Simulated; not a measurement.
# BN: the structure under pressure, part 2 of 4

Aim: for BN, follow the structure under pressure.

DFT LDA, scalar-relativistic, plane waves, PAW.

## Step 3: Relaxing cell and atoms: 13 GPa

The COD entry's cell or inner coordinates are ideal or old and differ from later refinements, so a difference from it is no clean test against experiment.

input.yaml

```yaml
crystal:
  lattice:
    - [2.49824, 0.0, 0.0]
    - [-1.24912, 2.1635393048, 0.0]
    - [0.0, 0.0, 6.6357]
  atoms:
    - { symbol: B, position: [0.3333333333, 0.6666666667, 0.25] }
    - { symbol: B, position: [0.6666666667, 0.3333333333, 0.75] }
    - { symbol: "N", position: [0.3333333333, 0.6666666667, 0.75] }
    - { symbol: "N", position: [0.6666666667, 0.3333333333, 0.25] }
scf:
  occupations: { method: fixed }
output:
  forces: true
  stress: true
hamiltonian:
  xc: lda
kpoints:
  mp_grid: { grid: [12, 12, 4] }
relax:
  f_tol: 0.002
  cell: { stress_tol: 0.02, p_target: 13.0 }
```

Launch:

```console
$ dft run input.yaml --threads 1 --pin off --max-ram 8192MiB --backend cpu --events-out ev --progress --plain --runs-dir out
```

Log:

```text
Engine: dft, x86_64-unknown-linux-gnu
Pseudopotentials: kind: paw
Pseudopotential: B, paw, valence charge 3, recommended cutoff 420 eV (normal), B.paw
Pseudopotential: N, paw, valence charge 5, recommended cutoff 420 eV (normal), N.paw
Functional definition: SPW92
  exchange = slater_x
  correlation = pw_c
Crystal: 4 atoms, lattice volume = 35.866 Å³
Basis set: ecut = 420 eV, 689 PW (Γ)
Bands: 12, of which v1, the nominal top of the filled ones, is band 8 counted from 1 (7 counted from 0)
Symmetry: 24 space group operations
Space group: P63/mmc (ITA 194), of the structure as read, at distance tolerance 3.3e-5 Å
k-points: 57 of 576
Non-local potential: B, projectors of the file, l = 0: 2, l = 1: 2, l = 2: 1
Non-local potential: N, projectors of the file, l = 0: 2, l = 1: 2, l = 2: 1
PAW form: soft (Blöchl's): semilocal exchange-correlation on the pseudo side does not see the compensation charge
PAW frozen core: B, regenerated for the run's functional, and the local potential with it (the file was generated under x = pbe(κ = 0.804, μ = 0.2195149727645171), c = pbe(β = 0.06672455060314922))
PAW frozen core: N, regenerated for the run's functional, and the local potential with it (the file was generated under x = pbe(κ = 0.804, μ = 0.2195149727645171), c = pbe(β = 0.06672455060314922))
PAW one-centre angular grid: B, 110 points (default); XC on 64 Gauss nodes
PAW one-centre angular grid: N, 110 points (default); XC on 64 Gauss nodes
Initial density: superposition of atomic densities (neutral atoms: chi_scale 0, normalization atom), corrected by the library's trained network
Initial wavefunctions: pseudopotential atomic-orbital guess
Functional: x = slater, c = lda
SCF iter   1: F=—  HF=-1052.695480 eV  |F-HF|=—  |Δ(HF+E_count)|=         —  Δρ=8.65e-3  dr2=2.43e-2  ethr=1.77e-3  ⟨swp⟩=4.9  Hψ=3498  notcnv=0  defer=97
preconditioner: auto → none  [insulator: Δε(μ)=3.989 eV  Ē_g=15.611 eV  n_scr=4 (ndim 8)  ℏωp=24.8 eV  f_vac=0.022  ε∞_Penn≈3.5]
SCF iter   2: F=—  HF=-1052.689458 eV  |F-HF|=—  |Δ(HF+E_count)|=   6.02e-3  Δρ=4.14e-3  dr2=2.78e-3  ethr=1.52e-4  ⟨swp⟩=2.8  Hψ=1640  notcnv=0  defer=114
SCF iter   3: F=—  HF=-1052.688626 eV  |F-HF|=—  |Δ(HF+E_count)|=   8.32e-4  Δρ=1.57e-3  dr2=3.65e-4  ethr=1.74e-5  ⟨swp⟩=2.1  Hψ=1157  notcnv=0  defer=114
SCF iter   4: F=—  HF=-1052.688536 eV  |F-HF|=—  |Δ(HF+E_count)|=   8.94e-5  Δρ=2.32e-4  dr2=9.55e-6  ethr=2.28e-6  ⟨swp⟩=1.0  Hψ=684  notcnv=0  defer=64
SCF iter   5: F=—  HF=-1052.688534 eV  |F-HF|=—  |Δ(HF+E_count)|=   2.42e-6  Δρ=2.29e-5  dr2=6.29e-8  ethr=5.97e-8  ⟨swp⟩=2.5  Hψ=1160  notcnv=0  defer=5
SCF iter   6: F=-1052.688534 eV  HF=-1052.688534 eV  |F-HF|=5.11e-9  |Δ(HF+E_count)|=   2.13e-8  Δρ=8.18e-6  dr2=8.52e-9  ethr=3.93e-10  ⟨swp⟩=2.6  Hψ=2657  notcnv=0
SCF 1 converged in 6 iterations: F = -1052.688534 eV  dr2 = 8.52e-9
relax step   1: F+E_penalty+E_count = -1052.68853381 eV  Δ(F+E_penalty+E_count) = +0.000e0 eV  max|allowed force component| = 9.622e-16 eV/Å  Δτ_max = 0.0000 Å  P = -2.940 GPa  Ω = 35.866 Å³  (6 SCF iters, dr2 threshold 1.00e-7 eV, accepted)
Crystal: 4 atoms, lattice volume = 33.524 Å³
Basis set: ecut = 420 eV, 639 PW (Γ)
Initial density: handed on by an earlier stage of this run
Initial wavefunctions: those handed on with the density
iter 1 solved again at ethr=3.71e-4 eV; its pass at ethr=3.10e-3 eV (dr2=5.93e-2 eV) is discarded
SCF iter   1: F=—  HF=-1052.715698 eV  |F-HF|=—  |Δ(HF+E_count)|=         —  Δρ=1.18e-2  dr2=6.03e-2  ethr=3.71e-4  ⟨swp⟩=1.0  Hψ=4526  notcnv=0  defer=12
automatic band count: iteration 1 solves 11 bands in place of 12: the levels show a gap, and the empty bands left out lie too high to hold charge; the band table lists the bands solved (type scf.n_extra_bands for more)
preconditioner: auto → none  [insulator: Δε(μ)=4.144 eV  Ē_g=15.223 eV  n_scr=4 (ndim 8)  ℏωp=25.7 eV  f_vac=0.000  ε∞_Penn≈3.8]
SCF iter   2: F=—  HF=-1052.694448 eV  |F-HF|=—  |Δ(HF+E_count)|=   2.13e-2  Δρ=5.24e-3  dr2=6.22e-3  ethr=3.71e-4  ⟨swp⟩=2.0  Hψ=1138  notcnv=0  defer=57
SCF iter   3: F=—  HF=-1052.692580 eV  |F-HF|=—  |Δ(HF+E_count)|=   1.87e-3  Δρ=1.44e-3  dr2=7.22e-4  ethr=3.89e-5  ⟨swp⟩=2.1  Hψ=1213  notcnv=0  defer=57
SCF iter   4: F=—  HF=-1052.692423 eV  |F-HF|=—  |Δ(HF+E_count)|=   1.56e-4  Δρ=3.99e-4  dr2=1.95e-5  ethr=4.51e-6  ⟨swp⟩=2.2  Hψ=1105  notcnv=0  defer=57
SCF iter   5: F=—  HF=-1052.692427 eV  |F-HF|=—  |Δ(HF+E_count)|=   3.82e-6  Δρ=1.70e-5  dr2=5.69e-8  ethr=2.50e-9  ⟨swp⟩=3.2  Hψ=2752  notcnv=0
SCF iter   6: F=-1052.692427 eV  HF=-1052.692427 eV  |F-HF|=3.68e-11  |Δ(HF+E_count)|=   8.10e-9  Δρ=1.92e-6  dr2=2.95e-10  ethr=3.55e-10  ⟨swp⟩=2.1  Hψ=2306  notcnv=0
SCF 2 converged in 6 iterations: F = -1052.692427 eV  dr2 = 2.95e-10
relax step   2: F+E_penalty+E_count = -1052.69242727 eV  Δ(F+E_penalty+E_count) = -3.893e-3 eV  max|allowed force component| = 1.240e-15 eV/Å  Δτ_max = 0.0000 Å  P = +4.805 GPa  Ω = 33.524 Å³  energy of the carried Pulay correction = +1.224e-2 eV  (6 SCF iters, dr2 threshold 4.00e-7 eV, accepted)
Crystal: 4 atoms, lattice volume = 31.534 Å³
Basis set: ecut = 420 eV, 591 PW (Γ)
iter 1 solved again at ethr=2.45e-4 eV; its pass at ethr=3.10e-3 eV (dr2=3.92e-2 eV) is discarded
SCF iter   1: F=—  HF=-1052.669320 eV  |F-HF|=—  |Δ(HF+E_count)|=         —  Δρ=1.01e-2  dr2=4.02e-2  ethr=2.45e-4  ⟨swp⟩=1.0  Hψ=4539  notcnv=0  defer=25
automatic band count: iteration 1 solves 11 bands in place of 12: the levels show a gap, and the empty bands left out lie too high to hold charge; the band table lists the bands solved (type scf.n_extra_bands for more)
preconditioner: auto → none  [insulator: Δε(μ)=4.057 eV  Ē_g=15.457 eV  n_scr=4 (ndim 8)  ℏωp=26.5 eV  f_vac=0.000  ε∞_Penn≈3.9]
SCF iter   2: F=—  HF=-1052.655952 eV  |F-HF|=—  |Δ(HF+E_count)|=   1.34e-2  Δρ=4.50e-3  dr2=4.17e-3  ethr=2.45e-4  ⟨swp⟩=2.0  Hψ=1133  notcnv=0  defer=57
SCF iter   3: F=—  HF=-1052.654843 eV  |F-HF|=—  |Δ(HF+E_count)|=   1.11e-3  Δρ=1.36e-3  dr2=5.36e-4  ethr=2.61e-5  ⟨swp⟩=2.0  Hψ=1171  notcnv=0  defer=57
SCF iter   4: F=—  HF=-1052.654760 eV  |F-HF|=—  |Δ(HF+E_count)|=   8.26e-5  Δρ=3.64e-4  dr2=1.53e-5  ethr=3.35e-6  ⟨swp⟩=2.4  Hψ=1116  notcnv=0  defer=57
SCF iter   5: F=—  HF=-1052.654765 eV  |F-HF|=—  |Δ(HF+E_count)|=   4.70e-6  Δρ=1.51e-5  dr2=3.21e-8  ethr=2.50e-9  ⟨swp⟩=3.2  Hψ=2713  notcnv=0
SCF iter   6: F=-1052.654765 eV  HF=-1052.654765 eV  |F-HF|=5.23e-12  |Δ(HF+E_count)|=  7.69e-11  Δρ=1.75e-6  dr2=2.23e-10  ethr=2.01e-10  ⟨swp⟩=1.9  Hψ=2207  notcnv=0
SCF 3 converged in 6 iterations: F = -1052.654765 eV  dr2 = 2.23e-10
relax step   3: F+E_penalty+E_count = -1052.65476466 eV  Δ(F+E_penalty+E_count) = +3.766e-2 eV  max|allowed force component| = 8.899e-16 eV/Å  Δτ_max = 0.0000 Å  P = +10.135 GPa  Ω = 31.534 Å³  energy of the carried Pulay correction = +2.342e-2 eV  (6 SCF iters, dr2 threshold 4.00e-7 eV, accepted)
[... from here on, the SCF cycles and remarks between the steps are left out ...]
relax step   4: F+E_penalty+E_count = -1052.59237440 eV  Δ(F+E_penalty+E_count) = +6.239e-2 eV  max|allowed force component| = 1.555e-15 eV/Å  Δτ_max = 0.0000 Å  P = +12.268 GPa  Ω = 29.847 Å³  energy of the carried Pulay correction = +3.356e-2 eV  (5 SCF iters, dr2 threshold 4.00e-7 eV, accepted)
relax step   5: F+E_penalty+E_count = -1052.53049001 eV  Δ(F+E_penalty+E_count) = +6.188e-2 eV  max|allowed force component| = 1.026e-15 eV/Å  Δτ_max = 0.0000 Å  P = +13.378 GPa  Ω = 28.899 Å³  energy of the carried Pulay correction = +3.949e-2 eV  (5 SCF iters, dr2 threshold 4.00e-7 eV, accepted)
relax step   6: F+E_penalty+E_count = -1052.54201734 eV  Δ(F+E_penalty+E_count) = -1.153e-2 eV  max|allowed force component| = 1.166e-15 eV/Å  Δτ_max = 0.0000 Å  P = +12.990 GPa  Ω = 29.049 Å³  energy of the carried Pulay correction = +3.855e-2 eV  (4 SCF iters, dr2 threshold 4.00e-7 eV, accepted)
relax step   7: F+E_penalty+E_count = -1052.52979906 eV  Δ(F+E_penalty+E_count) = +1.222e-2 eV  max|allowed force component| = 1.184e-15 eV/Å  Δτ_max = 0.0000 Å  P = +12.287 GPa  Ω = 29.049 Å³  stress off target by 9.52e-1 GPa  SCF on the basis re-selected at this cell (its energy is not comparable with the rows above)  (6 SCF iters)
relax step   8: F+E_penalty+E_count = -1052.51407842 eV  Δ(F+E_penalty+E_count) = +1.572e-2 eV  max|allowed force component| = 8.882e-16 eV/Å  Δτ_max = 0.0000 Å  P = +13.045 GPa  Ω = 28.830 Å³  energy of the carried Pulay correction = +1.443e-3 eV  (4 SCF iters, dr2 threshold 4.00e-7 eV, accepted)
relax step   9: F+E_penalty+E_count = -1052.51480148 eV  Δ(F+E_penalty+E_count) = -7.231e-4 eV  max|allowed force component| = 5.933e-16 eV/Å  Δτ_max = 0.0000 Å  P = +13.017 GPa  Ω = 28.840 Å³  energy of the carried Pulay correction = +1.379e-3 eV  (3 SCF iters, dr2 threshold 1.95e-8 eV, accepted)
relax step  10: F+E_penalty+E_count = -1052.51535831 eV  Δ(F+E_penalty+E_count) = -5.568e-4 eV  max|allowed force component| = 1.758e-15 eV/Å  Δτ_max = 0.0000 Å  P = +12.999 GPa  Ω = 28.847 Å³  energy of the carried Pulay correction = +1.329e-3 eV  (4 SCF iters, dr2 threshold 3.79e-9 eV, accepted)
relax step  11: F+E_penalty+E_count = -1052.51425622 eV  Δ(F+E_penalty+E_count) = +1.102e-3 eV  max|allowed force component| = 1.832e-15 eV/Å  Δτ_max = 0.0000 Å  P = +12.952 GPa  Ω = 28.847 Å³  stress off target by 8.98e-2 GPa  SCF on the basis re-selected at this cell (its energy is not comparable with the rows above)  (5 SCF iters)
relax step  12: F+E_penalty+E_count = -1052.51294336 eV  Δ(F+E_penalty+E_count) = +1.313e-3 eV  max|allowed force component| = 1.684e-15 eV/Å  Δτ_max = 0.0000 Å  P = +12.998 GPa  Ω = 28.830 Å³  energy of the carried Pulay correction = +1.191e-4 eV  (4 SCF iters, dr2 threshold 2.02e-8 eV, accepted)
iter 1 solved again at ethr=7.35e-8 eV; its pass at ethr=3.10e-3 eV (dr2=1.18e-5 eV) is discarded
SCF iter   1: F=—  HF=-1052.512825 eV  |F-HF|=—  |Δ(HF+E_count)|=         —  Δρ=8.17e-6  dr2=3.55e-9  ethr=7.35e-8  ⟨swp⟩=3.0  Hψ=5121  notcnv=0  defer=107
preconditioner: auto → none  [insulator: Δε(μ)=3.798 eV  Ē_g=16.474 eV  n_scr=4 (ndim 8)  ℏωp=27.7 eV  f_vac=0.000  ε∞_Penn≈3.8]
SCF iter   2: F=—  HF=-1052.512825 eV  |F-HF|=—  |Δ(HF+E_count)|=   2.69e-7  Δρ=3.82e-6  dr2=7.56e-10  ethr=2.22e-11  ⟨swp⟩=2.2  Hψ=1164  notcnv=0  defer=59
SCF iter   3: F=—  HF=-1052.512825 eV  |F-HF|=—  |Δ(HF+E_count)|=  5.51e-10  Δρ=1.03e-6  dr2=1.57e-10  ethr=4.72e-12  ⟨swp⟩=2.6  Hψ=1109  notcnv=0  defer=59
SCF iter   4: F=-1052.512825 eV  HF=-1052.512825 eV  |F-HF|=1.36e-12  |Δ(HF+E_count)|=  3.23e-11  Δρ=1.52e-7  dr2=1.31e-12  ethr=1.00e-12  ⟨swp⟩=4.0  Hψ=3295  notcnv=0
SCF 13 converged in 4 iterations: F = -1052.512825 eV  dr2 = 1.31e-12
relax step  13: F+E_penalty+E_count = -1052.51282544 eV  Δ(F+E_penalty+E_count) = +1.179e-4 eV  max|allowed force component| = 1.832e-15 eV/Å  Δτ_max = 0.0000 Å  P = +12.995 GPa  Ω = 28.830 Å³  stress off target by 8.47e-3 GPa  SCF on the basis re-selected at this cell (its energy is not comparable with the rows above)  (4 SCF iters)
basis re-selected at this cell: Δ(F+E_penalty+E_count) = +1.179e-4 eV, ΔP = -0.003 GPa vs the last step (what re-selecting the basis moved, of the pressure what is left beyond the Pulay correction that the steps carried, after the strain that the cell walked since its last selection, with what the two solves' SCF thresholds leave and, on support functions, any second-order correction that the steps lacked; it is no measure of the basis error at this ecutwfc). This SCF's stress stands 8.47e-3 GPa from its target on what of the cell is left free (relax.cell.stress_tol is 2.00e-2 GPa) and its largest allowed force component is 1.83e-15 eV/Å (relax.f_tol is 2.00e-3 eV/Å): within both
SCF converged after 4 iterations
Free energy (F): -1052.512825 eV
Harris-Foulkes:  -1052.512825 eV  (|F-HF|=1.36e-12)
Internal energy: -1052.512825 eV  (E = F + TS)
E sigma→0 (E₀):  -1052.512825 eV
Fermi energy:    7.288742 eV
--- Per-component energies (eV) ---
  E_band       = -1.883700
  E_kinetic    = 372.249434
  E_local      = -528.032911  (includes V_loc(G=0)·N_el)
  E_nonlocal   = 120.926564
  E_hartree    = 156.090695
  E_xc         = -184.156834
  E_vxc        = -229.744840  (∫ρ·V_xc dr)
  E_paw        = -384.162382  (= ΣΔE_a)
  E_vpaw       = -49.463499  (= ΣTr[D̂ρ^β])
  E_aug_tail   = 0.000179  (compensation charges beyond the density's cutoff)
  E_ewald      = -605.679327
  E_core_change = 0.251757  (= ΣΔE_core)
  E_smearing   = -0.000000  (= −TS)
  E_closure    = -0.000000  (closes the sum)
  Σ components = -1052.512825   (vs F -1052.512825, Δ=0.00e0)
--- Forces (eV/Å), atoms counted from 1 ---
  atom   1  B      0.00000000    -0.00000000     0.00000000
  atom   2  B      0.00000000     0.00000000    -0.00000000
  atom   3  N      0.00000000     0.00000000     0.00000000
  atom   4  N     -0.00000000     0.00000000    -0.00000000
  max |Σ_I F_I| component: 7.40e-17 eV/Å
--- Stress (GPa, compression-positive) ---
       12.997381      -0.000000       0.000000
       -0.000000      12.997381      -0.000000
        0.000000      -0.000000      12.991530
  P = ⅓ Tr σ = 12.9954 GPa (129.954 kbar)
--- Relaxed structure (10 steps of the walk, 10 accepted, 3 SCFs on fresh bases) ---
  F+E_penalty+E_count = -1052.51282544 eV   max|allowed force component| = 1.832e-15 eV/Å   (the final SCF, on the basis selected at the relaxed cell)
  cell:  # Å, volume = 28.8296 Å³
    - [2.468415301736054, -9.097541156217028e-34, -1.4589690527334462e-34]
    - [-1.234207650868027, 2.1377103583936536, -7.549785766549576e-18]
    - [1.2917468488632578e-34, -2.3155628973561906e-17, 5.463514686065388]
  atoms:
    - { symbol: B, position: [0.3333333333333333, 0.6666666666666666, 0.25] }
    - { symbol: B, position: [0.6666666666666666, 0.3333333333333333, 0.75] }
    - { symbol: N, position: [0.3333333333333333, 0.6666666666666666, 0.75] }
    - { symbol: N, position: [0.6666666666666666, 0.3333333333333333, 0.25] }
```

It took 18 s on 1 thread of Intel Xeon at 2.30GHz, shared host; peak memory 0.35 GiB.

Relaxation path:

| step | energy from step 1 (eV/cell) | largest force component (eV/Å) | pressure (GPa) | volume (Å³) |
| --- | --- | --- | --- | --- |
| 1 | 0.0000 | 0.0000 | -2.94 | 35.87 |
| 2 | -0.0039 | 0.0000 | 4.81 | 33.52 |
| 3 | 0.0338 | 0.0000 | 10.14 | 31.53 |
| 4 | 0.0962 | 0.0000 | 12.27 | 29.85 |
| 5 | 0.1580 | 0.0000 | 13.38 | 28.90 |
| 6 | 0.1465 | 0.0000 | 12.99 | 29.05 |
| 7 | 0.1587 | 0.0000 | 12.29 | 29.05 |
| 8 | 0.1745 | 0.0000 | 13.05 | 28.83 |
| 9 | 0.1737 | 0.0000 | 13.02 | 28.84 |
| 10 | 0.1732 | 0.0000 | 13.00 | 28.85 |
| 11 | 0.1743 | 0.0000 | 12.95 | 28.85 |
| 12 | 0.1756 | 0.0000 | 13.00 | 28.83 |
| 13 | 0.1757 | 0.0000 | 13.00 | 28.83 |

Step 1 is the start. Steps 7, 11, 13 each repeat the geometry before them on a plane-wave basis chosen anew, so the energy can jump there without any move.

«Before» is this run's own start.

|  | before | after | change |
| --- | --- | --- | --- |
| a (Å) | 2.498 | 2.468 | -1.2 % |
| b (Å) | 2.498 | 2.468 | -1.2 % |
| c (Å) | 6.636 | 5.464 | -17.7 % |
| volume (Å³/atom) | 8.97 | 7.21 | -19.6 % |
| shortest distance (Å) | 1.442 | 1.425 | -1.2 % |
| space group (0.01 Å) | P6_3/mmc | P6_3/mmc | same |

The run keeps the 24 symmetry operations of the start, so it could not have lowered the symmetry.

[end of part 2 of 4]
